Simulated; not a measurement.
**TiO2: response to strain**

Aim: deform TiO2 (zz strain of +2 %) and compute stress, forces and field gradients with LAPW, PAW and all-electron datasets made for the crystal.

Program: an electronic-structure code. Level of theory: DFT PBE, scalar-relativistic. These are calculated values, not measurements.

**What is known from experiment.**

**Q: What are the cell and the bond lengths?**

A: Anatase is tetragonal, space group I4₁/amd, with compiled cell edges a = 3.7842 Å and c = 9.5146 Å [6]. A compiled EXAFS result, taken at the Ti K edge, puts the six nearest oxygens at an average of 1.97 Å from titanium [7]; the shell in fact consists of four shorter and two slightly longer bonds. The handbook density of 3.84 g/cm³ [8] is a little over 1% below what this cell implies for stoichiometric TiO₂. The density therefore suits a rough check only.

**Q: Where does direct optical absorption set in?**

A: Ellipsometry at 20 K on an undoped single crystal shows a sharp peak at 3.79 eV for light polarized perpendicular to c, with an Urbach tail below it, and a broader feature at 4.61 eV [5]. For light polarized along c the peak is at 4.13 eV [5]. The 3.79 and 4.13 eV peaks stay in place in a crystal n-doped to 2 × 10¹⁹ cm⁻³ [5]. The source reports strongly bound excitons in anatase [5], so the 3.79 eV peak is not the direct quasiparticle gap, which lies higher by roughly 0.2 eV. The smallest gap is indirect and lies below the peak.

**Q: Where are the Raman lines?**

A: In a commercial powder with crystallites of about 200 nm, excited at 514.5 nm, the Eg modes are at 143.0 (at 298 K), 197.8 and 638.4 cm⁻¹, and the lower B1g mode is at 394.8 cm⁻¹, all at room temperature and within ±0.6 cm⁻¹ [2]. A single position, 516.1 cm⁻¹, is given for both A1g and the upper B1g mode [2], so it cannot test the splitting between them.

**Q: How do the infrared modes respond to strain?**

A: Single-crystal values quoted from earlier work put the two transverse Eu modes at 262.0 and 435 cm⁻¹, and the A2u mode at 367 cm⁻¹ [9]. Epitaxial films on (110) NdGaO₃, stretched in the plane and compressed along c, have lower Eu frequencies at room temperature. In a 20 nm film strained by 1.67% along a and 1.44% along b, the lower mode is at 242.7 or 244.6 cm⁻¹, depending on polarization, and the upper one at 425.8 or 424.9 cm⁻¹ [9]. In films of 80 and 100 nm, with strains of 0.8% or less, the lower mode lies between 252.8 and 257.3 cm⁻¹ [9]. The source regards the shifts in these two films as equal within error, and argues from the small Eu shifts that a dramatic softening of the A2u mode is unlikely [9].

**Q: What is its thermochemistry at room temperature?**

A: Compiled values give an enthalpy of formation from the elements of −224.6 kcal/mol at 298.15 K [1], a standard entropy of 49.9 J/(mol K) at 298 K [3] and a heat capacity Cp of 55.3 J/(mol K) at 298.15 K [4]. The enthalpy is too coarse a test for the energy difference between anatase and rutile, which is only a few kJ/mol.

Sources

[1] a printed reference work, on thermochemical properties of inorganic elements and compounds
[2] "Contactless Temperature Sensing at the Microscale Based on Titanium Dioxide Raman Thermometry" (2021, doi:10.3390/bios11040102)
[3] a printed reference work, on thermochemistry of titanium hydride, halides, oxides, carbide, nitride
[4] a printed reference work, on heat capacities of inorganic compounds
[5] "Strongly bound excitons in anatase TiO2 single crystals and nanoparticles" (2016, arXiv:1601.01244)
[6] a printed reference work, on octahedral connectivity and titanium dioxide polymorph structures
[7] a printed reference work, on structure of silica sonogels and aerogels
[8] a printed reference work, on physical properties and thermochemistry of common oxides
[9] "No clear evidence of ferroelectric order in tensile-strained anatase-TiO2 thin films grown on (110) NdGaO3 substrates" (2016, arXiv:1602.02571)

The runs below aren't set against these values.

**1. Starting point**

The structure is tetragonal, space group I4_1/amd (No. 141). Conventional cell: a = 3.785 Å, b = 3.785 Å, c = 9.514 Å, α = 90.00°, β = 90.00°, γ = 90.00°. Ti (site symmetry -4m2) is surrounded by 6 O at 1.94 to 1.97 Å. O (site symmetry 2mm) is surrounded by 3 Ti at 1.94 to 1.97 Å.

Coordinates:

```xyz
6
Lattice="-1.8925 1.8925 4.7570 1.8925 -1.8925 4.7570 1.8925 1.8925 -4.7570" Properties=species:S:1:pos:R:3 pbc="T T T"
Ti    0.0000    0.0000    0.0000
Ti    0.0000    1.8925    2.3785
O     0.0000    0.0000    1.9656
O     0.0000    1.8925    4.3441
O     0.0000    1.8925    0.4129
O     0.0000    0.0000    7.5484
```

Atoms are numbered in the order of the input: Ti1, Ti2, O3, O4, O5, O6.

**2. After the deformation**

Space group I4_1/amd before, I4_1/amd after.

**3. All-electron LAPW**

The input, input.yaml:

```yaml
crystal:
  lattice:
    - [-1.8925, 1.8925, 4.85214]
    - [1.8925, -1.8925, 4.85214]
    - [1.8925, 1.8925, -4.85214]
  atoms:
    - { symbol: Ti, position: [0.0, 0.0, 0.0] }
    - { symbol: Ti, position: [0.75, 0.25, 0.5] }
    - { symbol: O, position: [0.2066, 0.2066, 0.0] }
    - { symbol: O, position: [0.9566, 0.4566, 0.5] }
    - { symbol: O, position: [0.5434, 0.0434, 0.5] }
    - { symbol: O, position: [0.7934, 0.7934, 0.0] }
kpoints:
  mp_grid: { grid: [13, 13, 13] }
  band_path:
    path:
      - [0.0, 0.0, 0.0]
      - [0.0, 0.0, 0.5]
      - [0.25, 0.25, 0.25]
      - [0.0, 0.5, 0.0]
      - [0.0, 0.0, 0.0]
      - [0.5, 0.5, -0.5]
      - [0.2880316475, 0.7119683525, -0.2880316475]
      - [-0.2880316475, 0.2880316475, 0.2880316475]
      - [0.0, 0.0, 0.0]
    npoints: 5
scf:
  occupations: { method: fermi_dirac, width: 0.08 }
hamiltonian:
  xc: pbe
  pseudopotentials: { kind: all_electron, lapw: { basis_error: 0.001 } }
output:
  forces: true
  stress: true
  eigenvalues: true
```

On the command line:

```sh
dft run input.yaml --threads 2 --pin off --max-ram 6144MiB --backend cpu --events-out ev --progress --plain --runs-dir out
```

Standard output, cut to the lines that bear on the results:

```text
LAPW: plane waves up to 10.406 Å⁻¹, error target 1.0e-3 eV per atom; small_component_spin mean_spin; O in spheres of 0.903 Å, 8 of its electrons in bands, Dirac shells []; Ti in spheres of 1.035 Å, 20 of its electrons in bands, Dirac shells []
[...]
Pseudopotentials: kind: all_electron
Pseudopotential: Ti, LAPW, valence charge 20, Koelling and Harmon's equation, gaussian nucleus
Pseudopotential: O, LAPW, valence charge 8, Koelling and Harmon's equation, gaussian nucleus
Functional definition: PBE
[...]
Crystal: 6 atoms, lattice volume = 69.513 Å³
Basis set: ecut = 412.5993602615486 eV, 1317 PW (Γ), FFT grids on a1+a3, a2+a3, a3, exchange–correlation at level 2
Bands: 44, of which v1, the nominal top of the filled ones, is band 36 counted from 1 (35 counted from 0)
Symmetry: 16 space group operations
Space group: I41/amd (ITA 141), of the structure as read, at distance tolerance 4.1e-5 Å
k-points: 196 of 2197
[...]
SCF iter   1: F=—  HF=-54678.268677 eV  |F-HF|=—  |Δ(HF+E_count)|=         —  Δρ=1.65e-1  dr2=2.04e1  ethr=2.83e-2  ⟨swp⟩=2.0  Hψ=55653  notcnv=0
[...]
the basis was enlarged: its passes take 390.0 KiB over the memory plan, 2 of 2 planned eigensolver slots
[...]
SCF iter  12: F=-54668.598327 eV  HF=-54668.598327 eV  |F-HF|=2.04e-8  |Δ(HF+E_count)|=   1.38e-8  Δρ=6.22e-6  dr2=2.53e-8  ethr=1.06e-9  ⟨swp⟩=2.8  Hψ=26650  notcnv=0
[...]
NSCF: frozen V_eff on 41 k-points
SCF converged after 12 iterations
Free energy (F): -54668.598327 eV
[...]
E sigma→0 (E₀):  -54668.598327 eV
Entropy (-TS):   -0.000000 eV (-0.000 meV/atom)
Fermi energy:    8.483751 eV
[...]
--- Forces (eV/Å), atoms counted from 1 ---
  atom   1  Ti    -0.00000000     0.00000000    -0.00000000
  atom   2  Ti     0.00000000    -0.00000000     0.00000000
  atom   3  O      0.00000000     0.00000000    -0.02662227
  atom   4  O      0.00000000     0.00000000    -0.02662227
  atom   5  O      0.00000000    -0.00000000     0.02662227
  atom   6  O     -0.00000000     0.00000000     0.02662227
[...]
--- Stress (GPa, compression-positive) ---
        1.721665       0.000000       0.000000
        0.000000       1.721665      -0.000000
        0.000000      -0.000000       0.693847
  P = ⅓ Tr σ = 1.3791 GPa (13.791 kbar)
--- Band table (eV; the first three rows and the last of 196) ---
[...]
```

Run time: 78 s. Hardware: 2 threads of Intel Xeon 6975P-C (Granite Rapids), shared host; peak memory 1.9 GiB.

Result: pressure 1.38 GPa; gap 2.14 eV, indirect from Γ–X to Γ; largest force 0.027 eV/Å.

**4. Frozen-core PAW**

The input, input.yaml:

```yaml
crystal:
  lattice:
    - [-1.8925, 1.8925, 4.85214]
    - [1.8925, -1.8925, 4.85214]
    - [1.8925, 1.8925, -4.85214]
  atoms:
    - { symbol: Ti, position: [0.0, 0.0, 0.0] }
    - { symbol: Ti, position: [0.75, 0.25, 0.5] }
    - { symbol: O, position: [0.2066, 0.2066, 0.0] }
    - { symbol: O, position: [0.9566, 0.4566, 0.5] }
    - { symbol: O, position: [0.5434, 0.0434, 0.5] }
    - { symbol: O, position: [0.7934, 0.7934, 0.0] }
kpoints:
  mp_grid: { grid: [13, 13, 13] }
scf:
  occupations: { method: fermi_dirac, width: 0.08 }
hamiltonian:
  xc: pbe
  pseudopotentials: { kind: paw }
output:
  forces: true
  stress: true
  eigenvalues: true
  efg: { contact_densities: true }
```

On the command line:

```sh
dft run input.yaml --threads 2 --pin off --max-ram 6144MiB --backend cpu --events-out ev --progress --plain --runs-dir out
```

Standard output:

```text
basis.fft_grid_basis auto: the FFT boxes are laid along the combinations [[1, 0, 1], [0, 1, 1], [0, 0, 1]] of the cell's own vectors, 3.785, 3.785 and 5.541 Å long. The dense box has 27×27×40 points. Along the cell's own vectors, as sized, it would have 40×40×40, 2.19 times as many. Of the 16 symmetry operations that the crystal satisfies within crystal.symmetry.tolerance (time reversal apart; of a slab, those that keep its plane) the dense box along the cell's own vectors carries 16, and the one as laid loses 14 of those. basis.fft_grid_basis: typed keeps the cell's own vectors: state it where this run's energies or levels are differenced outside the engine with another run's, or held beside a run that keeps those vectors.
Engine: dft
Pseudopotentials: kind: paw
Pseudopotential: Ti, paw, valence charge 12, recommended cutoff 420 eV (normal)
Pseudopotential: O, paw, valence charge 6, recommended cutoff 420 eV (normal)
[... 1 set-up line as earlier in the session ...]
  parameter kappa = 0.804
  parameter beta = 0.06672455060314922
  exchange = pbe_x(kappa = kappa, mu = beta*pi^2/3)
  correlation = pbe_c(beta = beta)
Crystal: 6 atoms, lattice volume = 69.513 Å³
Basis set: ecut = 420 eV, 1365 PW (Γ), FFT grids on a1+a3, a2+a3, a3, exchange–correlation on 54×54×80 points (8 copies of the dense FFT grid, shifted against one another)
Bands: 30, of which v1, the nominal top of the filled ones, is band 24 counted from 1 (23 counted from 0)
[... 2 set-up lines as earlier in the session ...]
k-points: 196 of 2197
Non-local potential: Ti, projectors of the file, l = 0: 3, l = 1: 2, l = 2: 3, l = 3: 1
Non-local potential: O, projectors of the file, l = 0: 2, l = 1: 2, l = 2: 1
PAW form: soft (Blöchl's): semilocal exchange-correlation on the pseudo side does not see the compensation charge
PAW one-centre angular grid: Ti, 590 points (default); XC on 64 Gauss nodes
PAW one-centre angular grid: O, 110 points (default); XC on 64 Gauss nodes
Initial density: superposition of atomic densities (neutral atoms: chi_scale 0, normalization atom), corrected by the library's trained network
Initial wavefunctions: pseudopotential atomic-orbital guess
Functional: x = pbe(κ = 0.804, μ = 0.2195149727645171), c = pbe(β = 0.06672455060314922)
SCF iter   1: F=—  HF=-7277.495392 eV  |F-HF|=—  |Δ(HF+E_count)|=         —  Δρ=3.29e-3  dr2=2.25e-3  ethr=1.77e-3  ⟨swp⟩=4.4  Hψ=23769  notcnv=0
preconditioner: auto → Resta (q_TF=auto, 2.565 Å⁻¹)  ε∞=8.0  [insulator: Δε(μ)=2.157 eV  Ē_g=9.554 eV  σ=0.080 eV  W_gap=1.00  n_scr=22 (ndim 8)  ℏωp=25.2 eV  f_vac=0.106  D(μ)=0.00/eV (n_scr^D=0)  ε∞_Penn≈8.0]
SCF iter   2: F=—  HF=-7277.496754 eV  |F-HF|=—  |Δ(HF+E_count)|=   1.36e-3  Δρ=1.76e-3  dr2=6.58e-4  ethr=4.69e-6  ⟨swp⟩=2.2  Hψ=9947  notcnv=0
SCF iter   3: F=—  HF=-7277.497375 eV  |F-HF|=—  |Δ(HF+E_count)|=   6.20e-4  Δρ=8.38e-4  dr2=3.06e-4  ethr=1.37e-6  ⟨swp⟩=2.0  Hψ=8855  notcnv=0
SCF iter   4: F=—  HF=-7277.497483 eV  |F-HF|=—  |Δ(HF+E_count)|=   1.08e-4  Δρ=1.43e-4  dr2=1.11e-5  ethr=6.37e-7  ⟨swp⟩=2.1  Hψ=8136  notcnv=0
SCF iter   5: F=—  HF=-7277.497311 eV  |F-HF|=—  |Δ(HF+E_count)|=   1.71e-4  Δρ=4.50e-5  dr2=1.07e-6  ethr=2.32e-8  ⟨swp⟩=2.3  Hψ=9568  notcnv=0
SCF iter   6: F=-7277.497313 eV  HF=-7277.497312 eV  |F-HF|=1.57e-7  |Δ(HF+E_count)|=   1.02e-6  Δρ=1.15e-5  dr2=6.32e-8  ethr=2.08e-10  ⟨swp⟩=3.2  Hψ=24848  notcnv=0
SCF 1 converged in 6 iterations: F = -7277.497313 eV  dr2 = 6.32e-8
SCF converged after 6 iterations
Free energy (F): -7277.497313 eV
Harris-Foulkes:  -7277.497312 eV  (|F-HF|=1.57e-7)
Internal energy: -7277.497312 eV  (E = F + TS)
E sigma→0 (E₀):  -7277.497312 eV
Entropy (-TS):   -0.000000 eV (-0.000 meV/atom)
Fermi energy:    8.242238 eV
--- Per-component energies (eV) ---
  E_band       = -466.985830
  E_kinetic    = 1245.851743
  E_local      = -3602.925672  (includes V_loc(G=0)·N_el)
  E_nonlocal   = 196.444361
  E_hartree    = 1396.362782
  E_xc         = -492.329782
  E_vxc        = -623.435896  (∫ρ·V_xc dr)
  E_paw        = -2721.903521  (= ΣΔE_a)
  E_vpaw       = -475.658753  (= ΣTr[D̂ρ^β])
  E_aug_tail   = 0.010108  (compensation charges beyond the density's cutoff)
  E_ewald      = -3299.007332
  E_smearing   = -0.000000  (= −TS)
  E_closure    = 0.000000  (closes the sum)
  Σ components = -7277.497313   (vs F -7277.497313, Δ=0.00e0)
--- Forces (eV/Å), atoms counted from 1 ---
  atom   1  Ti     0.00000000     0.00000000    -0.00000000
  atom   2  Ti    -0.00000000     0.00000000     0.00000000
  atom   3  O      0.00000000     0.00000000    -0.02993765
  atom   4  O     -0.00000000     0.00000000    -0.02993765
  atom   5  O     -0.00000000     0.00000000     0.02993765
  atom   6  O      0.00000000     0.00000000     0.02993765
  max |Σ_I F_I| component: 1.32e-17 eV/Å
--- Stress (GPa, compression-positive) ---
        1.701065      -0.000000       0.000000
       -0.000000       1.701065      -0.000000
        0.000000      -0.000000       0.667145
  P = ⅓ Tr σ = 1.3564 GPa (13.564 kbar)
--- PAW observables at the nuclei: V_zz in 10²¹ V/m², potentials from the cell's mean, atoms counted from 1 ---
  atom   1  Ti V_zz =    +1.623162   η = 0.0000   by run symmetry: allowed
            electrostatic potential = -2525.428186 V   contact ρ = 56792.081492 e/Å³
  atom   2  Ti V_zz =    +1.623162   η = 0.0000   by run symmetry: allowed
            electrostatic potential = -2525.428186 V   contact ρ = 56792.081492 e/Å³
  atom   3  O  V_zz =    +1.912798   η = 0.5077   by run symmetry: allowed
            electrostatic potential = -623.106577 V   contact ρ = 2157.408110 e/Å³
  atom   4  O  V_zz =    +1.912798   η = 0.5077   by run symmetry: allowed
            electrostatic potential = -623.106577 V   contact ρ = 2157.408110 e/Å³
  atom   5  O  V_zz =    +1.912798   η = 0.5077   by run symmetry: allowed
            electrostatic potential = -623.106577 V   contact ρ = 2157.408110 e/Å³
  atom   6  O  V_zz =    +1.912798   η = 0.5077   by run symmetry: allowed
            electrostatic potential = -623.106577 V   contact ρ = 2157.408110 e/Å³
--- Band table (eV; the first three rows and the last of 196) ---
  k-point 0: bands = ["-49.3112", "-49.2585", "-25.7582", "-25.5397", "-25.5397", "-25.4772", "-25.4772", "-25.3966", "-10.5153", "-9.4936", "-9.4170", "-9.0377", "3.1612", "3.2866", "3.2866", "3.6504", "5.0709", "5.0709", "5.1136", "6.2601", "6.2601", "6.2698", "6.6393", "6.6393", "9.2119", "9.8785", "11.0859", "11.0859", "11.0908", "11.0908"]
  k-point 1: bands = ["-49.3102", "-49.2591", "-25.7575", "-25.5498", "-25.5433", "-25.4831", "-25.4776", "-25.3949", "-10.4590", "-9.4593", "-9.3930", "-9.0224", "3.1542", "3.1592", "3.2166", "3.6580", "4.9491", "5.1316", "5.1875", "6.1216", "6.1432", "6.2966", "6.3465", "6.7175", "9.4747", "9.9225", "10.7961", "10.9260", "10.9799", "11.0468"]
  k-point 2: bands = ["-49.3073", "-49.2607", "-25.7556", "-25.5763", "-25.5533", "-25.4992", "-25.4778", "-25.3924", "-10.2984", "-9.3663", "-9.3248", "-8.9804", "2.8806", "3.0436", "3.1310", "3.7026", "4.6558", "5.1517", "5.2796", "5.7276", "5.7955", "5.8936", "6.3929", "6.8421", "9.9733", "10.0324", "10.3661", "10.7538", "10.7772", "11.0593"]
  k-point 195: bands = ["-49.2852", "-49.2844", "-25.5973", "-25.5835", "-25.5599", "-25.5494", "-25.4564", "-25.4561", "-9.9636", "-9.9311", "-9.2830", "-9.2642", "3.1856", "3.3678", "3.4339", "3.4774", "4.9848", "5.0677", "5.6999", "5.7609", "5.8054", "5.9017", "6.8728", "6.8746", "9.5745", "9.6614", "10.7168", "10.8074", "11.0757", "11.3853"]
```

It took 5.1 s on 2 threads of Intel Xeon 6975P-C (Granite Rapids), shared host; peak memory 0.64 GiB.

Read from it: pressure 1.36 GPa; gap on the k mesh 2.15 eV (an odd mesh misses the zone boundary); largest force 0.030 eV/Å; Vzz Ti1 1.62 (η = 0.00), O3 1.91 (η = 0.51) (10²¹ V/m²).

(Continued in part 2 of 2.)
